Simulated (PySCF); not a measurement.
# MoF₆: a look at the electrons

For MoF₆, the scripts below analyse its density (charges, bond critical points, surface potential), measure its response to a uniform field, compute its lowest excited states, localise its valence orbitals and see where an electron leaves and enters.

The runs use PySCF 2.14.0; levels as typed in each script, gas phase, geometry from GFN2-xTB.

**What is known from experiment.**

Molybdenum hexafluoride, MoF₆: measured properties of the free molecule

All values are compiled ones from reference works and refer to the octahedral molecule in the gas. Electron diffraction gives an Mo–F bond length of 1.820 Å [4]. Vibrational spectroscopy places the totally symmetric stretch ν₁ (A1g) at 741 cm⁻¹ and the bend ν₄ (F1u, also written T1u) at 262 cm⁻¹, both as observed fundamentals [5]. Compared with a static calculation, vibrational averaging makes the diffraction distance longer than the equilibrium one by a few thousandths of an ångström, and anharmonicity puts the ν₁ fundamental a few cm⁻¹ below its harmonic value.

The standard enthalpy of formation of the gas from the elements is −1557.66 kJ/mol [1]. The value of −372.29 kcal/mol at 298.15 K [2] is the same figure in other units, so the two count as one result. The standard entropy of the gas is 350.52 J/(mol K) [1]. Both quantities refer to the ideal gas, although the substance is a liquid at room temperature and ordinary pressure. A computed entropy has to include the rotational symmetry number of 24, without which it comes out about 26 J/(mol K) too high.

Photoelectron spectroscopy shows four bands assigned to ionisation from F 2p π levels, at 15.07, 15.55, 15.80 and 17.62 eV, and two assigned to F 2p σ levels, at 18.53 and 19.09 eV [3]. These are vertical band positions, so the first is the one to set beside a computed lowest vertical ionisation energy, not an adiabatic one.

The electronic spectrum has six charge-transfer bands, in which an electron passes from fluorine 2p levels to the empty t2g π* level, mainly molybdenum 4d in character. Those from 2p π levels have maxima at 5.9, 6.54, 7.12 and 8.62 eV, and those from 2p σ levels at 9.22 and 10.04 eV [3]. For the fourth band, the wavenumber given converts to 8.60 eV, a difference too small to affect the assignment. These maxima are excitation energies of the neutral molecule and are not to be equated with differences between orbital energies.

Two of the vibrational fundamentals are doubtful. The stretch ν₂ (Eg) is given as 643 cm⁻¹ and the bend ν₅ (F2g, also written T2g) as 312 cm⁻¹ [5]. Both are older values, and later work puts them higher, at about 652 and 318 cm⁻¹, which are the better figures for comparison.

Sources

[1] a printed reference work, on thermodynamic data of molybdenum compounds
[2] a printed reference work, on standard thermochemical properties of inorganic compounds
[3] a printed reference work, on electronic spectra of transition-metal halide and oxide molecules
[4] a printed reference work, on gas-phase molecular structures of inorganic compounds
[5] a printed reference work, on vibrational frequencies and force fields of metal hexafluorides

This is context; the session makes no direct comparison.

## (1) Where the work starts

7 atoms, charge 0, spin multiplicity 1.

Bond lengths: F1–Mo2 1.737 Å, Mo2–F3 1.737 Å, Mo2–F4 1.737 Å, Mo2–F5 1.737 Å, Mo2–F6 1.737 Å, Mo2–F7 1.737 Å. Angles: F1–Mo2–F3 90.0°, F1–Mo2–F4 180.0°, F1–Mo2–F5 90.0°, F1–Mo2–F6 90.0°, F1–Mo2–F7 90.0°, F3–Mo2–F4 90.0°, F3–Mo2–F5 180.0°, F3–Mo2–F6 90.0°, F3–Mo2–F7 90.0°, F4–Mo2–F5 90.0°, F4–Mo2–F6 90.0°, F4–Mo2–F7 90.0°, F5–Mo2–F6 90.0°, F5–Mo2–F7 90.0°, F6–Mo2–F7 180.0°.

As a file:

```xyz
7
charge 0, multiplicity 1
F     1.0832   -0.6577   -1.1874
Mo    0.0000    0.0000    0.0000
F    -1.1157    0.4341   -1.2580
F    -1.0832    0.6577    1.1874
F     1.1157   -0.4340    1.2581
F     0.7733    1.5475   -0.1518
F    -0.7733   -1.5475    0.1517
```

## (2) Density, bond paths and surface potential (B3LYP/def2-svpd)

Input file input.py:

```python
import numpy as np
from pyscf import gto, scf, dft
from pyscf.scf import atom_ks, atom_hf
from scipy.linalg import block_diag

def solve(mol, dm0=None, hcore=None):
    mf = (dft.UKS if mol.spin else dft.RKS)(mol, xc='b3lyp')
    mf.grids.level = 3
    mf = mf.density_fit(auxbasis='def2-universal-jkfit')
    mf.conv_tol, mf.max_cycle = 1e-8, 80
    if hcore is not None:
        mf.get_hcore = lambda *args: hcore
    mf.kernel(dm0)
    if not mf.converged:
        mf = mf.newton().run(mf.mo_coeff, mf.mo_occ, max_cycle=30)
    assert mf.converged, 'SCF not converged'
    return mf

mol = gto.M(atom='''
F      1.08322    -0.65769    -1.18743
Mo    -0.00002     0.00000    -0.00001
F     -1.11570     0.43410    -1.25798
F     -1.08316     0.65767     1.18744
F      1.11567    -0.43405     1.25810
F      0.77331     1.54751    -0.15182
F     -0.77326    -1.54754     0.15171
''', basis='def2-svpd', ecp={'Mo': 'def2-svpd'}, charge=0, spin=0, verbose=4)
mf = solve(mol)
mf.analyze()
# spherically averaged free atoms, for the promolecule
atom_ks.AtomSphAverageRKS.init_guess_by_vsap = lambda self, mol=None: self.init_guess_by_minao(mol)  # core potentials
atm = atom_ks.get_atm_nrks(mol, xc='b3lyp')
pro = block_diag(*[(atm[a[0]][2] * atm[a[0]][3]) @ atm[a[0]][2].T for a in mol._atom])
np.savez('result.npz', e=mf.e_tot, c=mf.mo_coeff, occ=mf.mo_occ, eps=mf.mo_energy, pro=pro, dip=mf.dip_moment(verbose=0), s2=mf.spin_square()[0])
```

Launch:

```bash
$ OMP_NUM_THREADS=1 python input.py
```

Log:

```text
[ENV] PYSCF_TMPDIR <dir>
[ENV] PYSCF_MAX_MEMORY 1650
[INPUT] verbose = 4
[INPUT] num. atoms = 7
[INPUT] num. electrons = 68
[INPUT] charge = 0
[INPUT] spin (= nelec alpha-beta = 2S) = 0
[INPUT] symmetry False subgroup None
[INPUT] Mole.unit = angstrom
[INPUT] Symbol           X                Y                Z      unit          X                Y                Z       unit  Magmom
[INPUT]  1 F      1.083220000000  -0.657690000000  -1.187430000000 AA    2.046989132651  -1.242853974865  -2.243917492092 Bohr   0.0
[INPUT]  2 Mo    -0.000020000000   0.000000000000  -0.000010000000 AA   -0.000037794522   0.000000000000  -0.000018897261 Bohr   0.0
[INPUT]  3 F     -1.115700000000   0.434100000000  -1.257980000000 AA   -2.108367437177   0.820330110674  -2.377237670180 Bohr   0.0
[INPUT]  4 F     -1.083160000000   0.657670000000   1.187440000000 AA   -2.046875749084   1.242816180343   2.243936389354 Bohr   0.0
[INPUT]  5 F      1.115670000000  -0.434050000000   1.258100000000 AA    2.108310745394  -0.820235624367   2.377464437315 Bohr   0.0
[INPUT]  6 F      0.773310000000   1.547510000000  -0.151820000000 AA    1.461344109387   2.924370075026  -0.286898220231 Bohr   0.0
[INPUT]  7 F     -0.773260000000  -1.547540000000   0.151710000000 AA   -1.461249623081  -2.924426766809   0.286690350358 Bohr   0.0

nuclear repulsion = 476.823862019316
number of shells = 66
number of NR pGTOs = 258
number of NR cGTOs = 172
basis = def2-svpd
ecp = {'Mo': 'def2-svpd'}

******** <class 'pyscf.df.df_jk.DFRKS'> ********
method = DFRKS
initial guess = minao
damping factor = 0
level_shift factor = 0
DIIS = <class 'pyscf.scf.diis.CDIIS'>
diis_start_cycle = 1
diis_space = 8
diis_damp = 0
SCF conv_tol = 1e-08
SCF conv_tol_grad = None
SCF max_cycles = 80
direct_scf = False
XC library pyscf.dft.libxc version 7.0.0
    S. Lehtola, C. Steigemann, M. J.T. Oliveira, and M. A.L. Marques.,  SoftwareX 7, 1–5 (2018)
XC functionals = b3lyp
    P. J. Stephens, F. J. Devlin, C. F. Chabalowski, and M. J. Frisch.,  J. Phys. Chem. 98, 11623 (1994)
radial grids:
    Treutler-Ahlrichs [JCP 102, 346 (1995); DOI:10.1063/1.469408] (M4) radial grids

becke partition: Becke, JCP 88, 2547 (1988); DOI:10.1063/1.454033
pruning grids: <function nwchem_prune at 0x7c2ad686b600>
grids dens level: 3
symmetrized grids: False
atomic radii adjust function: <function treutler_atomic_radii_adjust at 0x7c2ad686bba0>
small_rho_cutoff = 0
Set gradient conv threshold to 0.0001
Initial guess from minao.
tot grids = 108016
******** <class 'pyscf.df.df.DF'> ********
auxbasis = def2-universal-jkfit
init E= -659.706941841537
  HOMO = -0.722326166988739  LUMO = -0.368174030501961  gap/eV = 9.63697
cycle= 1 E= -666.579724765495  delta_E= -6.87  |g|= 1.58  |ddm|= 3.76
  HOMO = -0.352636748421934  LUMO = -0.280546749230526  gap/eV = 1.96167
cycle= 2 E= -663.657781660558  delta_E= 2.92  |g|= 4.49  |ddm|= 3.76
  HOMO = -0.42029771965018  LUMO = -0.128891340471817  gap/eV = 7.92957
cycle= 3 E= -666.989024841477  delta_E= -3.33  |g|= 0.326  |ddm|= 2.94
  HOMO = -0.466703206176351  LUMO = -0.199075012901984  gap/eV = 7.28253
cycle= 4 E= -667.006652688165  delta_E= -0.0176  |g|= 0.102  |ddm|= 0.427
  HOMO = -0.458971188966261  LUMO = -0.181015834498942  gap/eV = 7.56355
cycle= 5 E= -667.008791020349  delta_E= -0.00214  |g|= 0.0065  |ddm|= 0.0887
  HOMO = -0.459356908825781  LUMO = -0.180805196543921  gap/eV = 7.57978
cycle= 6 E= -667.008798228408  delta_E= -7.21e-06  |g|= 0.00112  |ddm|= 0.00678
  HOMO = -0.459411054020957  LUMO = -0.18085774961181  gap/eV = 7.57982
cycle= 7 E= -667.008798126702  delta_E= 1.02e-07  |g|= 0.00135  |ddm|= 0.00162
  HOMO = -0.459438788418136  LUMO = -0.180878801282486  gap/eV = 7.58000
cycle= 8 E= -667.0087984401  delta_E= -3.13e-07  |g|= 5.02e-05  |ddm|= 0.000927
  HOMO = -0.459438761460873  LUMO = -0.180880167768485  gap/eV = 7.57997
cycle= 9 E= -667.008798440276  delta_E= -1.76e-10  |g|= 3.84e-05  |ddm|= 4.84e-05
  HOMO = -0.459435230386758  LUMO = -0.180882505141282  gap/eV = 7.57981
Extra cycle  E= -667.008798439341  delta_E= 9.35e-10  |g|= 8.33e-05  |ddm|= 8.32e-05
converged SCF energy = -667.008798439341
**** SCF Summaries ****
Total Energy =                        -667.008798439341490
Nuclear Repulsion Energy =             476.823862019316323
One-electron Energy =                -1899.498655301148347
Two-electron Energy =                  755.665994842490477
Two-electron Coulomb Energy =          826.360623632557690
DFT Exchange-Correlation Energy =      -70.694628790067213
HOMO-LUMO gap [eV] =                     7.579805733577651
**** MO energy ****
MO #1   energy= -24.7554658088739  occ= 2
MO #2   energy= -24.7554600908799  occ= 2
MO #3   energy= -24.7554030079236  occ= 2
MO #4   energy= -24.7553929482991  occ= 2
MO #5   energy= -24.7553873848424  occ= 2
MO #6   energy= -24.7553694548912  occ= 2
MO #7   energy= -2.83296045186016  occ= 2
MO #8   energy= -1.84034094553738  occ= 2
MO #9   energy= -1.84033937949062  occ= 2
MO #10  energy= -1.84033773701905  occ= 2
MO #11  energy= -1.24359908059366  occ= 2
MO #12  energy= -1.24359593618328  occ= 2
MO #13  energy= -1.23766767065782  occ= 2
MO #14  energy= -1.18381488898689  occ= 2
MO #15  energy= -1.18381125133093  occ= 2
MO #16  energy= -1.18381108584001  occ= 2
MO #17  energy= -0.624481038490391 occ= 2
MO #18  energy= -0.624478393735472 occ= 2
MO #19  energy= -0.604273227232136 occ= 2
MO #20  energy= -0.604271206173605 occ= 2
MO #21  energy= -0.604268166915235 occ= 2
MO #22  energy= -0.549155490967586 occ= 2
MO #23  energy= -0.509469757024148 occ= 2
MO #24  energy= -0.509468345597275 occ= 2
MO #25  energy= -0.509463082945528 occ= 2
MO #26  energy= -0.490517594002315 occ= 2
MO #27  energy= -0.490511959034834 occ= 2
MO #28  energy= -0.490505668904445 occ= 2
MO #29  energy= -0.485244559764989 occ= 2
MO #30  energy= -0.48524343355222  occ= 2
MO #31  energy= -0.485239869907638 occ= 2
MO #32  energy= -0.459454917008311 occ= 2
MO #33  energy= -0.459449811472875 occ= 2
MO #34  energy= -0.459435230386758 occ= 2
MO #35  energy= -0.180882505141282 occ= 0
MO #36  energy= -0.180881080472888 occ= 0
MO #37  energy= -0.180877641515832 occ= 0
MO #38  energy= 0.000505260009099118 occ= 0
MO #39  energy= 0.0336253573241449 occ= 0
MO #40  energy= 0.0336273825269768 occ= 0
MO #41  energy= 0.0336307325004839 occ= 0
MO #42  energy= 0.0395129356338123 occ= 0
MO #43  energy= 0.0395164296368561 occ= 0
MO #44  energy= 0.126717932347193  occ= 0
MO #45  energy= 0.126725345499755  occ= 0
MO #46  energy= 0.12673281525028   occ= 0
MO #47  energy= 0.127841549649161  occ= 0
MO #48  energy= 0.127841681245139  occ= 0
MO #49  energy= 0.169609704689073  occ= 0
MO #50  energy= 0.169611335770344  occ= 0
MO #51  energy= 0.169613458647906  occ= 0
MO #52  energy= 0.187115007329751  occ= 0
MO #53  energy= 0.213957176243313  occ= 0
MO #54  energy= 0.213961494597512  occ= 0
MO #55  energy= 0.21397392832037   occ= 0
MO #56  energy= 0.2165625404247    occ= 0
MO #57  energy= 0.216565723132954  occ= 0
MO #58  energy= 0.216574927079909  occ= 0
MO #59  energy= 0.274151707878345  occ= 0
MO #60  energy= 0.289200185643447  occ= 0
MO #61  energy= 0.289205569962596  occ= 0
MO #62  energy= 0.289208072882811  occ= 0
MO #63  energy= 0.305042376953341  occ= 0
...
pop of  3 F 4pz           0.00474
pop of  3 F 3dxy          0.00197
pop of  3 F 3dyz          0.00242
pop of  3 F 3dz^2         0.00305
pop of  3 F 3dxz          0.00261
pop of  3 F 3dx2-y2       0.00259
pop of  3 F 4dxy          0.00343
pop of  3 F 4dyz          0.00426
pop of  3 F 4dz^2         0.00428
pop of  3 F 4dxz          0.00450
pop of  3 F 4dx2-y2       0.00474
pop of  4 F 1s            1.99995
pop of  4 F 2s            1.94210
pop of  4 F 3s            0.00738
pop of  4 F 4s            0.00872
pop of  4 F 2px           1.84383
pop of  4 F 2py           1.86920
pop of  4 F 2pz           1.82322
pop of  4 F 3px           0.00513
pop of  4 F 3py           0.00564
pop of  4 F 3pz           0.00760
pop of  4 F 4px           0.00456
pop of  4 F 4py           0.00148
pop of  4 F 4pz           0.00513
pop of  4 F 3dxy          0.00221
pop of  4 F 3dyz          0.00235
pop of  4 F 3dz^2         0.00348
pop of  4 F 3dxz          0.00249
pop of  4 F 3dx2-y2       0.00206
pop of  4 F 4dxy          0.00402
pop of  4 F 4dyz          0.00421
pop of  4 F 4dz^2         0.00513
pop of  4 F 4dxz          0.00435
pop of  4 F 4dx2-y2       0.00381
pop of  5 F 1s            1.99995
pop of  5 F 2s            1.92072
pop of  5 F 3s            0.00654
pop of  5 F 4s            0.00818
pop of  5 F 2px           1.86582
pop of  5 F 2py           1.78800
pop of  5 F 2pz           1.89732
pop of  5 F 3px           0.00521
pop of  5 F 3py           0.00701
pop of  5 F 3pz           0.00594
pop of  5 F 4px           0.00296
pop of  5 F 4py           0.00867
pop of  5 F 4pz           0.00133
pop of  5 F 3dxy          0.00341
pop of  5 F 3dyz          0.00281
pop of  5 F 3dz^2         0.00127
pop of  5 F 3dxz          0.00104
pop of  5 F 3dx2-y2       0.00371
pop of  5 F 4dxy          0.00546
pop of  5 F 4dyz          0.00264
pop of  5 F 4dz^2         0.00231
pop of  5 F 4dxz          0.00171
pop of  5 F 4dx2-y2       0.00636
pop of  6 F 1s            1.99995
pop of  6 F 2s            1.92072
pop of  6 F 3s            0.00654
pop of  6 F 4s            0.00818
pop of  6 F 2px           1.86580
pop of  6 F 2py           1.78800
pop of  6 F 2pz           1.89732
pop of  6 F 3px           0.00521
pop of  6 F 3py           0.00701
pop of  6 F 3pz           0.00594
pop of  6 F 4px           0.00296
pop of  6 F 4py           0.00867
pop of  6 F 4pz           0.00133
pop of  6 F 3dxy          0.00341
pop of  6 F 3dyz          0.00281
pop of  6 F 3dz^2         0.00127
pop of  6 F 3dxz          0.00104
pop of  6 F 3dx2-y2       0.00371
pop of  6 F 4dxy          0.00546
pop of  6 F 4dyz          0.00264
pop of  6 F 4dz^2         0.00231
pop of  6 F 4dxz          0.00171
pop of  6 F 4dx2-y2       0.00636
 ** Mulliken atomic charges  **
charge of    0F =     -0.56061
charge of    1Mo =      3.33385
charge of    2F =     -0.55795
charge of    3F =     -0.56058
charge of    4F =     -0.55802
charge of    5F =     -0.54836
charge of    6F =     -0.54834
Dipole moment(X, Y, Z, Debye): -0.00081,  0.00012, -0.00029
Spherically averaged atomic KS for {'Mo', 'F'}

******** <class 'pyscf.scf.atom_ks.AtomSphAverageRKS'> ********
method = AtomSphAverageRKS
initial guess = vsap
damping factor = 0
level_shift factor = 0
diis_start_cycle = 1
diis_space = 12
SCF conv_tol = 1e-09
SCF conv_tol_grad = None
SCF max_cycles = 50
direct_scf = True
direct_scf_tol = 1e-13
XC library pyscf.dft.libxc version 7.0.0
    S. Lehtola, C. Steigemann, M. J.T. Oliveira, and M. A.L. Marques.,  SoftwareX 7, 1–5 (2018)
XC functionals = b3lyp
    P. J. Stephens, F. J. Devlin, C. F. Chabalowski, and M. J. Frisch.,  J. Phys. Chem. 98, 11623 (1994)
radial grids:
    Treutler-Ahlrichs [JCP 102, 346 (1995); DOI:10.1063/1.469408] (M4) radial grids

becke partition: Becke, JCP 88, 2547 (1988); DOI:10.1063/1.454033
pruning grids: <function nwchem_prune at 0x7c2ad686b600>
grids dens level: 3
symmetrized grids: False
atomic radii adjust function: <function treutler_atomic_radii_adjust at 0x7c2ad686bba0>
User specified grid scheme (100, 434)
small_rho_cutoff = 0
Set gradient conv threshold to 3.16228e-05
tot grids = 25232
init E= 377.266199679554
cycle= 1 E= 377.257352440123  delta_E= -0.00885  |g|=    0  |ddm|= 0.109
cycle= 2 E= 377.257391498026  delta_E= 3.91e-05  |g|=    0  |ddm|= 0.0402
cycle= 3 E= 377.257097421753  delta_E= -0.000294  |g|=    0  |ddm|= 0.0206
cycle= 4 E= 377.25709747506  delta_E= 5.33e-08  |g|=    0  |ddm|= 0.00148
cycle= 5 E= 377.257097099038  delta_E= -3.76e-07  |g|=    0  |ddm|= 0.000731
cycle= 6 E= 377.257097099112  delta_E= 7.39e-11  |g|=    0  |ddm|= 5.35e-05
Extra cycle  E= 377.257097099204  delta_E= 9.2e-11  |g|=    0  |ddm|= 5.87e-05
Atomic HF for atom  F  converged. SCF energy = 377.257097099204

******** <class 'pyscf.scf.atom_ks.AtomSphAverageRKS'> ********
method = AtomSphAverageRKS
initial guess = vsap
damping factor = 0
level_shift factor = 0
diis_start_cycle = 1
diis_space = 12
SCF conv_tol = 1e-09
SCF conv_tol_grad = None
SCF max_cycles = 50
direct_scf = True
direct_scf_tol = 1e-13
XC library pyscf.dft.libxc version 7.0.0
    S. Lehtola, C. Steigemann, M. J.T. Oliveira, and M. A.L. Marques.,  SoftwareX 7, 1–5 (2018)
XC functionals = b3lyp
    P. J. Stephens, F. J. Devlin, C. F. Chabalowski, and M. J. Frisch.,  J. Phys. Chem. 98, 11623 (1994)
radial grids:
    Treutler-Ahlrichs [JCP 102, 346 (1995); DOI:10.1063/1.469408] (M4) radial grids

becke partition: Becke, JCP 88, 2547 (1988); DOI:10.1063/1.454033
pruning grids: <function nwchem_prune at 0x7c2ad686b600>
grids dens level: 3
symmetrized grids: False
atomic radii adjust function: <function treutler_atomic_radii_adjust at 0x7c2ad686bba0>
User specified grid scheme (100, 434)
small_rho_cutoff = 0
Set gradient conv threshold to 3.16228e-05
tot grids = 23448
init E= 416.147960492713
cycle= 1 E= 409.038177253977  delta_E= -7.11  |g|=    0  |ddm|=  2.1
cycle= 2 E= 409.07543382318  delta_E= 0.0373  |g|=    0  |ddm|= 1.36
cycle= 3 E= 408.988394638053  delta_E= -0.087  |g|=    0  |ddm|= 0.599
cycle= 4 E= 408.98871730651  delta_E= 0.000323  |g|=    0  |ddm|= 0.143
cycle= 5 E= 408.987632722333  delta_E= -0.00108  |g|=    0  |ddm|= 0.0755
cycle= 6 E= 408.987636210837  delta_E= 3.49e-06  |g|=    0  |ddm|= 0.0151
cycle= 7 E= 408.987625353877  delta_E= -1.09e-05  |g|=    0  |ddm|= 0.00739
cycle= 8 E= 408.987625392281  delta_E= 3.84e-08  |g|=    0  |ddm|= 0.00155
cycle= 9 E= 408.987625272114  delta_E= -1.2e-07  |g|=    0  |ddm|= 0.00078
cycle= 10 E= 408.987625272539  delta_E= 4.25e-10  |g|=    0  |ddm|= 0.000164
Extra cycle  E= 408.987625273161  delta_E= 6.22e-10  |g|=    0  |ddm|= 0.000198
Atomic HF for atom  Mo  converged. SCF energy = 408.987625273161
```

Wall time 13 s (1 thread of Intel Xeon 6975P-C (Granite Rapids), shared host); peak memory 0.67 GiB.

The free atoms at the end serve only for the promolecule density; their printed energies are not used.

## (3) Post-processing

Deformation density: the molecule less spherical free atoms.

Mo2–F3, Mo2–F4, F1–Mo2 and Mo2–F5: −0.01 e/Å³ at the bond critical point (bond length 1.74 Å). In all, 1.7 electrons are displaced relative to the promolecule. A small or negative value marks a very polar bond or one between electron-rich atoms, whose free-atom densities already overlap strongly.

The highest Hirshfeld charge is on Mo2 (+1.10 e), the lowest on F1, F3, F4, F5, F6 and F7 (−0.18 e).

Topology of the density (QTAIM).

7 nuclei, 6 bond, 0 ring and 0 cage critical points: 7 − 6 + 0 − 0 = 1, as the Poincaré–Hopf relation requires.

```tsv
bond	length (Å)	ρ (a.u.)	∇²ρ (a.u.)	ε	H (a.u.)
Mo2–F3 (×6)	1.737	0.208	+1.19	0.00	−0.083
```

Polar or intermediate (positive Laplacian, negative energy density H): ρ = 0.208, ∇²ρ = +1.19, H = −0.083 a.u.

On the 0.001 a.u. surface of the density.

The lowest local ionisation energy is 15.2 eV, 1.7 Å from F4, and at symmetry-equivalent points. For comparison, the highest occupied orbital lies at −12.5 eV.

(Continued in part 2 of 4.)
